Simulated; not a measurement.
# MnSe (Fm-3m): from the first guess to the electronic structure

What volume does MnSe (Fm-3m) take, and is it a metal or an insulator at this level? The pressure is brought towards zero step by step, and the electronic structure follows.

The COD entry's cell or inner coordinates are ideal or old and differ from later refinements, so a difference from it is no clean test against experiment.

Program: an electronic-structure code. Level of theory: DFT PBE, scalar-relativistic, plane waves, PAW. These are calculated values, not measurements.

Spin polarisation is switched off on purpose; where the compound carries moments, volume, stiffness and gap are then not the real material's.

**What was measured.**

From a printed reference work, data compilation, for a bulk crystal of MnSe: lattice constant a 5.464 Å.

The runs below are set against these values where they give the same quantity.

**1. The starting structure**

The structure is cubic, space group Fm-3m (No. 225). Conventional cell: a = 5.440 Å, b = 5.440 Å, c = 5.440 Å, α = 90.00°, β = 90.00°, γ = 90.00°. Around Mn (site symmetry m-3m) lie 6 Se at 2.72 Å. Se (site symmetry m-3m) has 6 Mn at 2.72 Å as nearest neighbours.

As a file:

```
CELL_PARAMETERS angstrom
0.00000 2.72000 2.72000
2.72000 0.00000 2.72000
2.72000 2.72000 0.00000
ATOMIC_POSITIONS crystal
Mn 0.00000 0.00000 0.00000
Se 0.50000 0.50000 0.50000
```

**2. At the starting volume**

input.yaml reads:

```yaml
crystal:
  lattice:
    - [0.0, 2.72, 2.72]
    - [2.72, 0.0, 2.72]
    - [2.72, 2.72, 0.0]
  atoms:
    - { symbol: Mn, position: [0.0, 0.0, 0.0] }
    - { symbol: Se, position: [0.5, 0.5, 0.5] }
basis:
  ecutwfc: 420
  ecutrho_ratio: 4
kpoints:
  mp_grid: { grid: [12, 12, 12] }
hamiltonian:
  xc: pbe
scf:
  occupations: { method: gaussian, width: 0.05 }
output:
  forces: true
  stress: true
  eigenvalues: true
```

Command:

```
dft run input.yaml --threads 1 --pin off --max-ram 2560MiB --backend cpu --events-out ev --progress --plain --runs-dir out
```

What it wrote:

```text
Warning: RAYON_NUM_THREADS=1 ignored (pool sized by the plan → 1); use --threads N
Engine: dft, x86_64-unknown-linux-gnu
Pseudopotentials: kind: paw
Pseudopotential: Mn, paw, valence charge 15, recommended cutoff 420 eV (normal), Mn.paw
Pseudopotential: Se, paw, valence charge 16, recommended cutoff 420 eV (normal), Se.paw
Functional definition: PBE
  parameter kappa = 0.804
  parameter beta = 0.06672455060314922
  exchange = pbe_x(kappa = kappa, mu = beta*pi^2/3)
  correlation = pbe_c(beta = beta)
Crystal: 2 atoms, lattice volume = 40.247 Å³
Basis set: ecut = 420 eV, 749 PW (Γ), exchange–correlation on 54×54×54 points (8 copies of the dense FFT grid, shifted against one another)
Bands: 20, of which v1, the nominal top of the filled ones, is band 16 counted from 1 (15 counted from 0)
Symmetry: 48 space group operations
Space group: Fm-3m (ITA 225), of the structure as read, at distance tolerance 3.4e-5 Å
k-points: 72 of 1728
Non-local potential: Mn, projectors of the file, l = 0: 3, l = 1: 2, l = 2: 3, l = 3: 1
Non-local potential: Se, projectors of the file, l = 0: 2, l = 1: 2, l = 2: 3, l = 3: 1
PAW form: soft (Blöchl's): semilocal exchange-correlation on the pseudo side does not see the compensation charge
PAW one-centre angular grid: Mn, 590 points (default); XC on 64 Gauss nodes
PAW one-centre angular grid: Se, 590 points (default); XC on 64 Gauss nodes
Initial density: superposition of atomic densities (neutral atoms: chi_scale 0, normalization atom), corrected by the library's trained network
Initial wavefunctions: pseudopotential atomic-orbital guess
Functional: x = pbe(κ = 0.804, μ = 0.2195149727645171), c = pbe(β = 0.06672455060314922)
SCF iter   1: F=—  HF=-9366.292958 eV  |F-HF|=—  |Δ(HF+E_count)|=         —  Δρ=7.08e-4  dr2=1.22e-4  ethr=1.77e-3  ⟨swp⟩=5.0  Hψ=5817  notcnv=0
preconditioner: auto → Kerker (q_TF=auto, 2.612 Å⁻¹)  [metal: Δε(μ)=0.003 eV  Ē_g=6.574 eV  σ=0.050 eV  W_gap=0.03  n_scr=14 (ndim 8)  ℏωp=21.1 eV  f_vac=0.003  D(μ)=15.72/eV (n_scr^D=410)]
SCF iter   2: F=—  HF=-9366.293331 eV  |F-HF|=—  |Δ(HF+E_count)|=   3.74e-4  Δρ=3.91e-4  dr2=4.69e-5  ethr=3.93e-7  ⟨swp⟩=2.3  Hψ=3257  notcnv=0
SCF iter   3: F=—  HF=-9366.293428 eV  |F-HF|=—  |Δ(HF+E_count)|=   9.61e-5  Δρ=1.04e-4  dr2=4.80e-6  ethr=1.51e-7  ⟨swp⟩=2.0  Hψ=1907  notcnv=0
SCF iter   4: F=—  HF=-9366.293431 eV  |F-HF|=—  |Δ(HF+E_count)|=   3.66e-6  Δρ=3.36e-5  dr2=4.48e-7  ethr=1.55e-8  ⟨swp⟩=2.0  Hψ=1859  notcnv=0
SCF iter   5: F=—  HF=-9366.293432 eV  |F-HF|=—  |Δ(HF+E_count)|=   3.28e-7  Δρ=1.43e-5  dr2=1.06e-7  ethr=1.44e-9  ⟨swp⟩=2.0  Hψ=2490  notcnv=0
SCF iter   6: F=-9366.293432 eV  HF=-9366.293432 eV  |F-HF|=5.50e-9  |Δ(HF+E_count)|=   4.72e-9  Δρ=4.36e-6  dr2=8.44e-9  ethr=3.23e-10  ⟨swp⟩=4.7  Hψ=5271  notcnv=0
SCF 1 converged in 6 iterations: F = -9366.293432 eV  dr2 = 8.44e-9
SCF converged after 6 iterations
Free energy (F): -9366.293432 eV
Harris-Foulkes:  -9366.293432 eV  (|F-HF|=5.50e-9)
Internal energy: -9366.273803 eV  (E = F + TS)
E sigma→0 (E₀):  -9366.283617 eV
Entropy (-TS):   -0.019628 eV (-9.814 meV/atom)
Fermi energy:    10.538393 eV
--- Per-component energies (eV) ---
  E_band       = -650.245527
  E_kinetic    = 419.707934
  E_local      = -4400.117217  (includes V_loc(G=0)·N_el)
  E_nonlocal   = -346.863295
  E_hartree    = 2002.304050
  E_xc         = -213.768400
  E_vxc        = -238.267714  (∫ρ·V_xc dr)
  E_paw        = -3216.520181  (= ΣΔE_a)
  E_vpaw       = -89.315032  (= ΣTr[D̂ρ^β])
  E_aug_tail   = -0.000601  (compensation charges beyond the density's cutoff)
  E_ewald      = -3611.016093
  E_smearing   = -0.019628  (= −TS)
  E_closure    = -0.000000  (closes the sum)
  Σ components = -9366.293432   (vs F -9366.293432, Δ=0.00e0)
--- Forces (eV/Å), atoms counted from 1 ---
  atom   1  Mn     0.00000000    -0.00000000     0.00000000
  atom   2  Se     0.00000000    -0.00000000     0.00000000
  max |Σ_I F_I| component: 1.45e-29 eV/Å
--- Stress (GPa, compression-positive) ---
      -18.139806      -0.000000      -0.000000
       -0.000000     -18.139806       0.000000
        0.000000       0.000000     -18.139806
  P = ⅓ Tr σ = -18.1398 GPa (-181.398 kbar)
--- Band table (eV; the first three rows and the last of 72) ---
  k-point 0: bands = ["-68.3294", "-37.7183", "-37.7183", "-37.7141", "-37.7141", "-37.7141", "-37.1172", "-37.1172", "-37.1172", "-3.6977", "9.3503", "9.3503", "9.3503", "9.8015", "9.8015", "9.8015", "9.8758", "9.8758", "12.5317", "19.8403"]
  k-point 1: bands = ["-68.3294", "-37.7186", "-37.7186", "-37.7141", "-37.7141", "-37.7141", "-37.1175", "-37.1170", "-37.1170", "-3.6398", "8.6443", "8.9318", "8.9318", "9.8460", "9.8460", "9.9868", "10.3230", "10.3230", "13.0596", "19.0452"]
  k-point 2: bands = ["-68.3293", "-37.7192", "-37.7192", "-37.7141", "-37.7141", "-37.7141", "-37.1185", "-37.1164", "-37.1164", "-3.4742", "7.4955", "8.4014", "8.4014", "9.9434", "9.9434", "10.1127", "10.9630", "10.9630", "14.0189", "18.2116"]
  k-point 71: bands = ["-68.3291", "-37.7205", "-37.7184", "-37.7140", "-37.7140", "-37.7135", "-37.1206", "-37.1206", "-37.1168", "-2.4207", "6.1986", "6.1986", "6.6268", "10.3473", "10.3473", "10.5553", "10.6187", "10.6536", "15.5137", "17.5283"]
```

Wall time 1.6 s (1 thread of Intel Xeon 6975P-C (Granite Rapids), shared host); peak memory 0.41 GiB.

Result: volume 20.124 Å³/atom, pressure -18.14 GPa, a metal on this mesh.

**3. Volume 18.111 Å³/atom**

input.yaml: that of step 2 with these lines changed.

```diff
@@ -2,5 +2,5 @@
   lattice:
-    - [0.0, 2.72, 2.72]
-    - [2.72, 0.0, 2.72]
-    - [2.72, 2.72, 0.0]
+    - [0.0, 2.6261311261, 2.6261311261]
+    - [2.6261311261, 0.0, 2.6261311261]
+    - [2.6261311261, 2.6261311261, 0.0]
   atoms:
```

Command:

```
dft run input.yaml --threads 1 --pin off --max-ram 2560MiB --backend cpu --events-out ev --progress --plain --runs-dir out
```

What it wrote:

```text
Warning: RAYON_NUM_THREADS=1 ignored (pool sized by the plan → 1); use --threads N
[... 9 set-up lines as earlier in the session ...]
Crystal: 2 atoms, lattice volume = 36.223 Å³
Basis set: ecut = 420 eV, 725 PW (Γ), exchange–correlation on 50×50×50 points (8 copies of the dense FFT grid, shifted against one another)
Bands: 20, of which v1, the nominal top of the filled ones, is band 16 counted from 1 (15 counted from 0)
[... 1 set-up line as earlier in the session ...]
Space group: Fm-3m (ITA 225), of the structure as read, at distance tolerance 3.3e-5 Å
k-points: 72 of 1728
[... 8 set-up lines as earlier in the session ...]
SCF iter   1: F=—  HF=-9366.707682 eV  |F-HF|=—  |Δ(HF+E_count)|=         —  Δρ=1.10e-3  dr2=2.57e-4  ethr=1.77e-3  ⟨swp⟩=5.0  Hψ=5830  notcnv=0
preconditioner: auto → Kerker (q_TF=auto, 2.658 Å⁻¹)  [metal: Δε(μ)=0.001 eV  Ē_g=7.080 eV  σ=0.050 eV  W_gap=0.01  n_scr=14 (ndim 8)  ℏωp=22.2 eV  f_vac=0.000  D(μ)=14.62/eV (n_scr^D=386)]
SCF iter   2: F=—  HF=-9366.708091 eV  |F-HF|=—  |Δ(HF+E_count)|=   4.09e-4  Δρ=6.02e-4  dr2=6.87e-5  ethr=8.31e-7  ⟨swp⟩=2.0  Hψ=3159  notcnv=0
SCF iter   3: F=—  HF=-9366.708172 eV  |F-HF|=—  |Δ(HF+E_count)|=   8.03e-5  Δρ=9.70e-5  dr2=2.94e-6  ethr=2.22e-7  ⟨swp⟩=2.0  Hψ=1880  notcnv=0
SCF iter   4: F=—  HF=-9366.708173 eV  |F-HF|=—  |Δ(HF+E_count)|=   8.28e-7  Δρ=4.23e-5  dr2=5.78e-7  ethr=9.47e-9  ⟨swp⟩=2.0  Hψ=1627  notcnv=0
iter 5 did not close the SCF: its close was put off for the readings that it lacked (scf_convergence_deferred on its scf_iter line)
SCF iter   5: F=-9366.708173 eV  HF=-9366.708173 eV  |F-HF|=4.07e-10  |Δ(HF+E_count)|=   1.74e-7  Δρ=1.52e-5  dr2=6.50e-8  ethr=1.87e-9  ⟨swp⟩=2.0  Hψ=1703  notcnv=0
SCF iter   6: F=-9366.708173 eV  HF=-9366.708173 eV  |F-HF|=1.08e-9  |Δ(HF+E_count)|=   1.75e-8  Δρ=3.75e-6  dr2=5.73e-9  ethr=2.10e-10  ⟨swp⟩=2.9  Hψ=5385  notcnv=0
SCF 1 converged in 6 iterations: F = -9366.708173 eV  dr2 = 5.73e-9
SCF converged after 6 iterations
Free energy (F): -9366.708173 eV
Harris-Foulkes:  -9366.708173 eV  (|F-HF|=1.08e-9)
Internal energy: -9366.689959 eV  (E = F + TS)
E sigma→0 (E₀):  -9366.699066 eV
Entropy (-TS):   -0.018214 eV (-9.107 meV/atom)
Fermi energy:    12.252953 eV
--- Per-component energies (eV) ---
  E_band       = -602.913144
  E_kinetic    = 422.842023
  E_local      = -4191.438697  (includes V_loc(G=0)·N_el)
  E_nonlocal   = -347.745587
  E_hartree    = 1921.183533
  E_xc         = -215.364902
  E_vxc        = -240.455689  (∫ρ·V_xc dr)
  E_paw        = -3216.076839  (= ΣΔE_a)
  E_vpaw       = -88.485941  (= ΣTr[D̂ρ^β])
  E_aug_tail   = -0.000629  (compensation charges beyond the density's cutoff)
  E_ewald      = -3740.088862
  E_smearing   = -0.018214  (= −TS)
  E_closure    = 0.000000  (closes the sum)
  Σ components = -9366.708173   (vs F -9366.708173, Δ=0.00e0)
--- Forces (eV/Å), atoms counted from 1 ---
  atom   1  Mn    -0.00000000     0.00000000    -0.00000000
  atom   2  Se     0.00000000     0.00000000    -0.00000000
  max |Σ_I F_I| component: 1.59e-29 eV/Å
--- Stress (GPa, compression-positive) ---
      -14.333795      -0.000000       0.000000
        0.000000     -14.333795      -0.000000
        0.000000      -0.000000     -14.333795
  P = ⅓ Tr σ = -14.3338 GPa (-143.338 kbar)
--- Band table (eV; the first three rows and the last of 72) ---
  k-point 0: bands = ["-66.6323", "-36.1991", "-36.1991", "-36.1929", "-36.1929", "-36.1929", "-35.4251", "-35.4251", "-35.4251", "-2.6158", "11.0501", "11.0501", "11.0501", "11.3295", "11.3295", "11.3295", "11.4335", "11.4335", "14.9860", "21.8917"]
  k-point 1: bands = ["-66.6322", "-36.1995", "-36.1995", "-36.1929", "-36.1929", "-36.1929", "-35.4257", "-35.4248", "-35.4248", "-2.5456", "10.2352", "10.4970", "10.4970", "11.3866", "11.3866", "11.6043", "12.0187", "12.0187", "15.5184", "20.9907"]
  k-point 2: bands = ["-66.6321", "-36.2005", "-36.2005", "-36.1929", "-36.1928", "-36.1928", "-35.4274", "-35.4239", "-35.4239", "-2.3437", "8.9728", "9.8792", "9.8792", "11.5057", "11.5057", "11.7589", "12.7697", "12.7697", "16.4676", "20.2014"]
  k-point 71: bands = ["-66.6315", "-36.2026", "-36.1991", "-36.1926", "-36.1926", "-36.1918", "-35.4310", "-35.4310", "-35.4247", "-1.0192", "7.3958", "7.3958", "7.9273", "12.0102", "12.0102", "12.2661", "12.3171", "12.4339", "17.8779", "19.7168"]
```

It took 1.5 s on 1 thread of Intel Xeon 6975P-C (Granite Rapids), shared host; peak memory 0.4 GiB.

This gives: volume 18.111 Å³/atom, pressure -14.33 GPa, a metal on this mesh.

**4. Next volume: 16.300 Å³/atom**

input.yaml: that of step 3 with these lines changed.

```diff
@@ -2,5 +2,5 @@
   lattice:
-    - [0.0, 2.6261311261, 2.6261311261]
-    - [2.6261311261, 0.0, 2.6261311261]
-    - [2.6261311261, 2.6261311261, 0.0]
+    - [0.0, 2.5355017248, 2.5355017248]
+    - [2.5355017248, 0.0, 2.5355017248]
+    - [2.5355017248, 2.5355017248, 0.0]
   atoms:
```

Command:

```
dft run input.yaml --threads 1 --pin off --max-ram 2560MiB --backend cpu --events-out ev --progress --plain --runs-dir out
```

What it wrote:

```text
Warning: RAYON_NUM_THREADS=1 ignored (pool sized by the plan → 1); use --threads N
[... 9 set-up lines as earlier in the session ...]
Crystal: 2 atoms, lattice volume = 32.600 Å³
Basis set: ecut = 420 eV, 609 PW (Γ), exchange–correlation on 48×48×48 points (8 copies of the dense FFT grid, shifted against one another)
Bands: 20, of which v1, the nominal top of the filled ones, is band 16 counted from 1 (15 counted from 0)
[... 1 set-up line as earlier in the session ...]
Space group: Fm-3m (ITA 225), of the structure as read, at distance tolerance 3.2e-5 Å
k-points: 72 of 1728
[... 8 set-up lines as earlier in the session ...]
SCF iter   1: F=—  HF=-9366.958852 eV  |F-HF|=—  |Δ(HF+E_count)|=         —  Δρ=3.81e-3  dr2=4.58e-3  ethr=1.77e-3  ⟨swp⟩=5.0  Hψ=5872  notcnv=0
preconditioner: auto → Kerker (q_TF=auto, 2.706 Å⁻¹)  [metal: Δε(μ)=0.003 eV  Ē_g=7.632 eV  σ=0.050 eV  W_gap=0.04  n_scr=14 (ndim 8)  ℏωp=23.4 eV  f_vac=0.000  D(μ)=13.96/eV (n_scr^D=338)]
SCF iter   2: F=—  HF=-9366.958740 eV  |F-HF|=—  |Δ(HF+E_count)|=   1.13e-4  Δρ=1.76e-3  dr2=1.03e-3  ethr=1.48e-5  ⟨swp⟩=1.9  Hψ=2317  notcnv=0
SCF iter   3: F=—  HF=-9366.958692 eV  |F-HF|=—  |Δ(HF+E_count)|=   4.76e-5  Δρ=3.49e-4  dr2=4.60e-5  ethr=3.31e-6  ⟨swp⟩=1.1  Hψ=1448  notcnv=0
SCF iter   4: F=—  HF=-9366.958682 eV  |F-HF|=—  |Δ(HF+E_count)|=   9.89e-6  Δρ=7.68e-5  dr2=1.62e-6  ethr=1.49e-7  ⟨swp⟩=1.9  Hψ=1809  notcnv=0
SCF iter   5: F=—  HF=-9366.958682 eV  |F-HF|=—  |Δ(HF+E_count)|=   1.90e-7  Δρ=1.62e-5  dr2=7.82e-8  ethr=5.23e-9  ⟨swp⟩=2.3  Hψ=2193  notcnv=0
SCF iter   6: F=-9366.958682 eV  HF=-9366.958682 eV  |F-HF|=5.91e-9  |Δ(HF+E_count)|=   1.33e-9  Δρ=9.37e-6  dr2=3.04e-8  ethr=2.52e-10  ⟨swp⟩=5.3  Hψ=6089  notcnv=0
SCF 1 converged in 6 iterations: F = -9366.958682 eV  dr2 = 3.04e-8
SCF converged after 6 iterations
Free energy (F): -9366.958682 eV
Harris-Foulkes:  -9366.958682 eV  (|F-HF|=5.91e-9)
Internal energy: -9366.941368 eV  (E = F + TS)
E sigma→0 (E₀):  -9366.950025 eV
Entropy (-TS):   -0.017314 eV (-8.657 meV/atom)
Fermi energy:    14.139445 eV
--- Per-component energies (eV) ---
  E_band       = -550.785797
  E_kinetic    = 426.735526
  E_local      = -3978.672787  (includes V_loc(G=0)·N_el)
  E_nonlocal   = -348.522962
  E_hartree    = 1840.170268
  E_xc         = -217.176515
  E_vxc        = -242.927675  (∫ρ·V_xc dr)
  E_paw        = -3215.699041  (= ΣΔE_a)
  E_vpaw       = -87.742186  (= ΣTr[D̂ρ^β])
  E_aug_tail   = -0.000628  (compensation charges beyond the density's cutoff)
  E_ewald      = -3873.775229
  E_smearing   = -0.017314  (= −TS)
  E_closure    = 0.000000  (closes the sum)
  Σ components = -9366.958682   (vs F -9366.958682, Δ=0.00e0)
--- Forces (eV/Å), atoms counted from 1 ---
  atom   1  Mn    -0.00000000     0.00000000    -0.00000000
  atom   2  Se     0.00000000    -0.00000000    -0.00000000
  max |Σ_I F_I| component: 1.53e-29 eV/Å
--- Stress (GPa, compression-positive) ---
       -6.991646       0.000000       0.000000
       -0.000000      -6.991646       0.000000
       -0.000000      -0.000000      -6.991646
  P = ⅓ Tr σ = -6.9916 GPa (-69.916 kbar)
--- Band table (eV; the first three rows and the last of 72) ---
  k-point 0: bands = ["-64.7630", "-34.5233", "-34.5233", "-34.5144", "-34.5144", "-34.5144", "-33.5646", "-33.5646", "-33.5646", "-1.4411", "12.9479", "12.9479", "12.9479", "12.9889", "12.9889", "12.9889", "13.1351", "13.1351", "17.7688", "24.1696"]
  k-point 1: bands = ["-64.7629", "-34.5239", "-34.5239", "-34.5144", "-34.5143", "-34.5143", "-33.5656", "-33.5640", "-33.5640", "-1.3574", "11.9778", "12.2135", "12.2135", "13.0627", "13.0627", "13.3991", "13.9036", "13.9036", "18.3028", "23.1123"]
  k-point 2: bands = ["-64.7628", "-34.5256", "-34.5256", "-34.5145", "-34.5142", "-34.5142", "-33.5684", "-33.5625", "-33.5625", "-1.1156", "10.6059", "11.5042", "11.5042", "13.2065", "13.2065", "13.5783", "14.7739", "14.7739", "19.1965", "22.4060"]
  k-point 71: bands = ["-64.7617", "-34.5290", "-34.5233", "-34.5140", "-34.5140", "-34.5126", "-33.5744", "-33.5744", "-33.5639", "0.5208", "8.7276", "8.7276", "9.3734", "13.8336", "13.8336", "14.1450", "14.1871", "14.4056", "20.5004", "22.1530"]
```

It took 1.4 s on 1 thread of Intel Xeon 6975P-C (Granite Rapids), shared host; peak memory 0.4 GiB.

This gives: volume 16.300 Å³/atom, pressure -6.99 GPa, no gap.

**5. Volume 15.225 Å³/atom**

input.yaml: that of step 4 with these lines changed.

```diff
@@ -2,5 +2,5 @@
   lattice:
-    - [0.0, 2.5355017248, 2.5355017248]
-    - [2.5355017248, 0.0, 2.5355017248]
-    - [2.5355017248, 2.5355017248, 0.0]
+    - [0.0, 2.4784657371, 2.4784657371]
+    - [2.4784657371, 0.0, 2.4784657371]
+    - [2.4784657371, 2.4784657371, 0.0]
   atoms:
```

Command:

```
dft run input.yaml --threads 1 --pin off --max-ram 2560MiB --backend cpu --events-out ev --progress --plain --runs-dir out
```

What it wrote:

```text
Warning: RAYON_NUM_THREADS=1 ignored (pool sized by the plan → 1); use --threads N
[... 9 set-up lines as earlier in the session ...]
Crystal: 2 atoms, lattice volume = 30.449 Å³
Basis set: ecut = 420 eV, 609 PW (Γ), exchange–correlation on 48×48×48 points (8 copies of the dense FFT grid, shifted against one another)
Bands: 20, of which v1, the nominal top of the filled ones, is band 16 counted from 1 (15 counted from 0)
[... 1 set-up line as earlier in the session ...]
Space group: Fm-3m (ITA 225), of the structure as read, at distance tolerance 3.1e-5 Å
k-points: 72 of 1728
[... 8 set-up lines as earlier in the session ...]
SCF iter   1: F=—  HF=-9367.007570 eV  |F-HF|=—  |Δ(HF+E_count)|=         —  Δρ=6.50e-3  dr2=1.29e-2  ethr=1.77e-3  ⟨swp⟩=4.9  Hψ=5908  notcnv=0
preconditioner: auto → Kerker (q_TF=auto, 2.736 Å⁻¹)  [metal: Δε(μ)=0.006 eV  Ē_g=8.022 eV  σ=0.050 eV  W_gap=0.07  n_scr=14 (ndim 8)  ℏωp=24.3 eV  f_vac=0.000  D(μ)=13.31/eV (n_scr^D=338)]
SCF iter   2: F=—  HF=-9367.006594 eV  |F-HF|=—  |Δ(HF+E_count)|=   9.76e-4  Δρ=2.96e-3  dr2=3.00e-3  ethr=4.17e-5  ⟨swp⟩=2.0  Hψ=2267  notcnv=0
SCF iter   3: F=—  HF=-9367.006301 eV  |F-HF|=—  |Δ(HF+E_count)|=   2.94e-4  Δρ=5.74e-4  dr2=1.27e-4  ethr=9.66e-6  ⟨swp⟩=1.2  Hψ=1479  notcnv=0
SCF iter   4: F=—  HF=-9367.006294 eV  |F-HF|=—  |Δ(HF+E_count)|=   6.11e-6  Δρ=1.26e-4  dr2=3.59e-6  ethr=4.09e-7  ⟨swp⟩=2.1  Hψ=1805  notcnv=0
SCF iter   5: F=—  HF=-9367.006288 eV  |F-HF|=—  |Δ(HF+E_count)|=   6.71e-6  Δρ=3.14e-5  dr2=4.21e-7  ethr=1.16e-8  ⟨swp⟩=2.1  Hψ=2235  notcnv=0
SCF iter   6: F=-9367.006288 eV  HF=-9367.006288 eV  |F-HF|=2.10e-8  |Δ(HF+E_count)|=   1.48e-7  Δρ=1.62e-5  dr2=6.58e-8  ethr=3.23e-10  ⟨swp⟩=5.8  Hψ=6672  notcnv=0
SCF 1 converged in 6 iterations: F = -9367.006288 eV  dr2 = 6.58e-8
SCF converged after 6 iterations
Free energy (F): -9367.006288 eV
Harris-Foulkes:  -9367.006288 eV  (|F-HF|=2.10e-8)
Internal energy: -9366.989797 eV  (E = F + TS)
E sigma→0 (E₀):  -9366.998042 eV
Entropy (-TS):   -0.016491 eV (-8.245 meV/atom)
Fermi energy:    15.461272 eV
--- Per-component energies (eV) ---
  E_band       = -514.270434
  E_kinetic    = 429.709337
  E_local      = -3838.709658  (includes V_loc(G=0)·N_el)
  E_nonlocal   = -348.941665
  E_hartree    = 1787.846754
  E_xc         = -218.470326
  E_vxc        = -244.686808  (∫ρ·V_xc dr)
  E_paw        = -3215.502648  (= ΣΔE_a)
  E_vpaw       = -87.338230  (= ΣTr[D̂ρ^β])
  E_aug_tail   = -0.000650  (compensation charges beyond the density's cutoff)
  E_ewald      = -3962.920942
  E_smearing   = -0.016491  (= −TS)
  E_closure    = 0.000000  (closes the sum)
  Σ components = -9367.006288   (vs F -9367.006288, Δ=0.00e0)
--- Forces (eV/Å), atoms counted from 1 ---
  atom   1  Mn    -0.00000000    -0.00000000    -0.00000000
  atom   2  Se     0.00000000    -0.00000000    -0.00000000
  max |Σ_I F_I| component: 1.24e-29 eV/Å
--- Stress (GPa, compression-positive) ---
        0.385756       0.000000      -0.000000
        0.000000       0.385756      -0.000000
       -0.000000      -0.000000       0.385756
  P = ⅓ Tr σ = 0.3858 GPa (3.858 kbar)
--- Band table (eV; the first three rows and the last of 72) ---
  k-point 0: bands = ["-63.4534", "-33.3491", "-33.3491", "-33.3380", "-33.3380", "-33.3380", "-32.2627", "-32.2627", "-32.2627", "-0.6240", "14.1390", "14.1390", "14.1390", "14.2930", "14.2930", "14.2930", "14.3205", "14.3205", "19.7600", "25.7587"]
  k-point 1: bands = ["-63.4533", "-33.3500", "-33.3500", "-33.3380", "-33.3379", "-33.3379", "-32.2641", "-32.2619", "-32.2619", "-0.5310", "13.1873", "13.4098", "13.4098", "14.2263", "14.2263", "14.6715", "15.2377", "15.2377", "20.2934", "24.5826"]
  k-point 2: bands = ["-63.4530", "-33.3523", "-33.3523", "-33.3381", "-33.3377", "-33.3377", "-32.2680", "-32.2597", "-32.2597", "-0.2614", "11.7509", "12.6408", "12.6408", "14.3877", "14.3877", "14.8601", "16.1883", "16.1883", "21.1098", "23.9709"]
  k-point 71: bands = ["-63.4514", "-33.3569", "-33.3490", "-33.3374", "-33.3374", "-33.3354", "-32.2764", "-32.2764", "-32.2617", "1.5982", "9.6693", "9.6693", "10.3950", "15.1075", "15.1075", "15.4591", "15.4989", "15.7946", "22.3498", "23.8765"]
```

It took 1.3 s on 1 thread of Intel Xeon 6975P-C (Granite Rapids), shared host; peak memory 0.41 GiB.

In short: volume 15.225 Å³/atom, pressure 0.39 GPa, metallic.

(Continued in part 2 of 2.)
